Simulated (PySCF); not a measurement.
# One shape, several levels: singlet [HO2]+

We compute a comparison of 6 runs (B3LYP/6-31G*, B2PLYP/def2-TZVPPD, PBE/def2-TZVPPD, TPSS/def2-TZVPPD, revPBE/def2-TZVPPD, wB97M-V/def2-TZVPPD) of singlet [HO2]+. The job is set up through a Python script.

Program for the calculation: PySCF 2.14.0.

**What is known from experiment.**

Laser magnetic resonance on the gaseous radical gives the rotational constants. An early determination, taken from a reference work, has A = 20.358 ± 0.003 cm⁻¹, B = 1.1179 ± 0.0008 cm⁻¹ and C = 1.0567 ± 0.0005 cm⁻¹ [3].

Matrix-isolation spectroscopy gives the vibrational fundamentals. A reference work lists the O–H stretch at 3414 cm⁻¹, the bend at 1389 cm⁻¹ and the O–O stretch at 1101 cm⁻¹ [8]. Infrared spectra of carbon-doped solid argon at 10 K, irradiated with vacuum-ultraviolet light, show a band at 1388.5 cm⁻¹ that is assigned to HOO and labelled ν₁ [7]. Its position is that of the bend, usually numbered ν₂. The O–H stretch needs the most care in a comparison: a harmonic calculation on the free molecule should lie higher by roughly 250 cm⁻¹, mostly through anharmonicity, with a matrix shift of some 20 cm⁻¹ included.

Electron spectroscopy of the gas gives a vertical ionisation energy of 11.5 eV for the outermost valence shell [1]. Another reference work gives a first ionisation energy of 11.35 ± 0.01 eV [2]. The lower figure is what would be expected of an adiabatic threshold, so the two need not conflict.

Thermochemical compilations give the enthalpy of formation of the gas from the elements. One evaluation has 15.2 kJ/mol at 0 K and 12.3 kJ/mol at 298 K [4]. An older 298 K value of 13.8 ± 3.3 kJ/mol [6] agrees with the latter within its uncertainty, whereas another old value, 22.2 ± 8 kJ/mol [5], is too high. Zero-point motion raises the 0 K enthalpy by roughly 15 kJ/mol over a purely electronic reaction energy, because the radical holds more zero-point energy than the H₂ and O₂ from which it is formed.

Sources

[1] a printed reference work, on molecular photoionization in astrophysics and aeronomy
[2] a printed reference work, on ionisation energies of gas-phase atoms and small molecules
[3] a printed reference work, on laser magnetic resonance spectra of gaseous free radicals
[4] a printed reference work, on gas-phase enthalpies of formation of atmospheric species
[5] a printed reference work, on heats of formation of free radicals
[6] a printed reference work, on standard thermodynamic properties of minerals and gases
[7] "Laboratory experiments on the low temperature formation of carbonaceous grains in the ISM" (2017, arXiv:1710.08445)
[8] a printed reference work, on vibrational frequencies of small inorganic molecules

The runs below aren't set against these values.

### Step 1. The system as given

[HO2]+: 3 atoms, total charge +1, spin state singlet. As SMILES of the parent species, `[O]O`. The coordinates come from a GFN2-xTB relaxation. That shape belongs to the parent species and isn't relaxed for this state.

Bond lengths: O1–O2 1.302 Å, O2–H3 0.983 Å. Angles: O1–O2–H3 108.4°.

### Step 2. A single-point energy at B3LYP/6-31G(d) (spherical functions) (run 1)

The input, job.py:

```python
from pyscf import gto, dft

mol = gto.M(
    atom='O -0.366460 0.947510 -0.094170; O -0.239810 -0.346560 -0.168450; H 0.606270 -0.600950 0.262620',
    charge=1,
    max_memory=1860,
    verbose=3,
    basis='6-31g*',
)

mf = dft.RKS(mol)
mf.xc = 'b3lyp'
mf.conv_tol = 1e-10
mf.grids.level = 5
mf.kernel()
if not mf.converged:
    mf = mf.newton().run(mf.mo_coeff, mf.mo_occ)

etot = mf.e_tot
print(f'total energy: {etot:.8f} hartree')
```

Launch:

```console
$ OMP_NUM_THREADS=1 python job.py
```

Output:

```text
converged SCF energy = -150.448328979127
total energy: -150.44832898 hartree
```

Wall time 3.6 s (1 thread of Intel Xeon at 2.70GHz, shared host); peak memory 0.2 GiB.

### Step 3. The energy at B2PLYP/def2-TZVPPD (run 2)

The input, job.py:

```python
from pyscf import gto, dft, mp

molecule = gto.Mole()
molecule.atom = 'O -0.366460 0.947510 -0.094170; O -0.239810 -0.346560 -0.168450; H 0.606270 -0.600950 0.262620'
molecule.verbose = 3
molecule.basis = 'def2-tzvppd'
molecule.charge = 1
molecule.max_memory = 1860
molecule.build()

mf = dft.RKS(molecule)
mf.xc = '0.53*HF + 0.47*B88, 0.73*LYP'
mf.conv_tol = 1e-10
mf.grids.level = 5
mf.kernel()
if not mf.converged:
    mf = mf.newton().run(mf.mo_coeff, mf.mo_occ)

pt = mp.MP2(mf, frozen=2).run()
energy = mf.e_tot + 0.27 * pt.e_corr
print('PT2 part  %.8f' % (0.27 * pt.e_corr))
print('Final energy', energy)
```

Launch:

```console
$ OMP_NUM_THREADS=1 python job.py
```

Output:

```text
converged SCF energy = -150.272743090733
E(RMP2) = -150.894951884113  E_corr = -0.622208793379315
E(SCS-RMP2) = -150.883632658908  E_corr = -0.610889568174853
PT2 part  -0.16799637
Final energy -150.44073946494564
```

It took 11 s on 1 thread of Intel Xeon at 2.70GHz, shared host; peak memory 0.46 GiB.

Runs 3 to 4 aren't shown in full; the table further down has their settings and results.

### Step 4. The energy at revPBE/def2-TZVPPD (run 5)

The input, calc.py:

```python
from pyscf import gto, dft

mol = gto.M(
    atom='''
O   -0.366460   0.947510  -0.094170
O   -0.239810  -0.346560  -0.168450
H    0.606270  -0.600950   0.262620
''',
    charge=1,
    max_memory=1860,
    verbose=3,
    basis='def2-tzvppd',
)

mf = dft.RKS(mol, xc='revpbe')
mf.conv_tol = 1e-10
mf.grids.level = 5
mf.kernel()
if not mf.converged:
    mf = mf.newton().run(mf.mo_coeff, mf.mo_occ)

etot = mf.e_tot
print('Final energy', etot)
```

Launch:

```console
$ OMP_NUM_THREADS=1 python calc.py
```

Output:

```text
converged SCF energy = -150.503099514695
Final energy -150.50309951469512
```

It took 14 s on 1 thread of Intel Xeon at 2.70GHz, shared host; peak memory 0.46 GiB.

### Step 5. A single-point energy at wB97M-V/def2-TZVPPD (run 6)

The input, job.py:

```python
from pyscf import gto, dft

molecule = gto.M(
    atom=[
    ('O', (-0.366460, 0.947510, -0.094170)),
    ('O', (-0.239810, -0.346560, -0.168450)),
    ('H', (0.606270, -0.600950, 0.262620)),
],
    spin=0,
    max_memory=1860,
    charge=1,
    basis='def2-tzvppd',
    verbose=3,
)

mf = dft.RKS(molecule)
mf.xc = 'wb97m-v'
mf.nlcgrids.level = 1
mf.conv_tol = 1e-10
mf.grids.level = 5
mf.kernel()
if not mf.converged:
    mf = mf.newton().run(mf.mo_coeff, mf.mo_occ)

energy = mf.e_tot
print(f'total energy: {energy:.8f} hartree')
```

Launch:

```console
$ OMP_NUM_THREADS=1 python job.py
```

Output:

```text
converged SCF energy = -150.487125440827
total energy: -150.48712544 hartree
```

Run time: 28 s. Hardware: 1 thread of Intel Xeon at 2.70GHz, shared host; peak memory 0.54 GiB.

### Step 6. The series

```tsv
run	level	frozen core orbitals	nlc grid	energy (Eh)	HOMO energy (eV)	LUMO energy (eV)	HOMO–LUMO gap (eV)	wall time
1	B3LYP/6-31G* (spherical functions)	–	–	-150.448329	-19.42	-16.36	3.06	3.6 s
2	B2PLYP/def2-TZVPPD	2	–	-150.440739	-22.03	-13.98	8.05	11 s
3	PBE/def2-TZVPPD	–	–	-150.390524	-17.41	-17.38	0.03	25 s
4	TPSS/def2-TZVPPD	–	–	-150.556562	-17.69	-17.20	0.49	14 s
5	revPBE/def2-TZVPPD	–	–	-150.503100	-17.38	-17.29	0.08	14 s
6	wB97M-V/def2-TZVPPD	–	1	-150.487125	-22.27	-13.19	9.07	28 s
```

### Step 7. Results

```
            quantity          value
 run 6: total energy  -150.48713 Eh
  run 6: HOMO energy      -22.27 eV
  run 6: LUMO energy      -13.19 eV
run 6: HOMO–LUMO gap        9.07 eV
```

In words: The HOMO–LUMO gap runs from 0.03 eV (PBE/def2-TZVPPD) to 9.07 eV (wB97M-V/def2-TZVPPD). Totals of different functionals can't be ranked against each other. All runs together took 96 s, the longest 28 s.
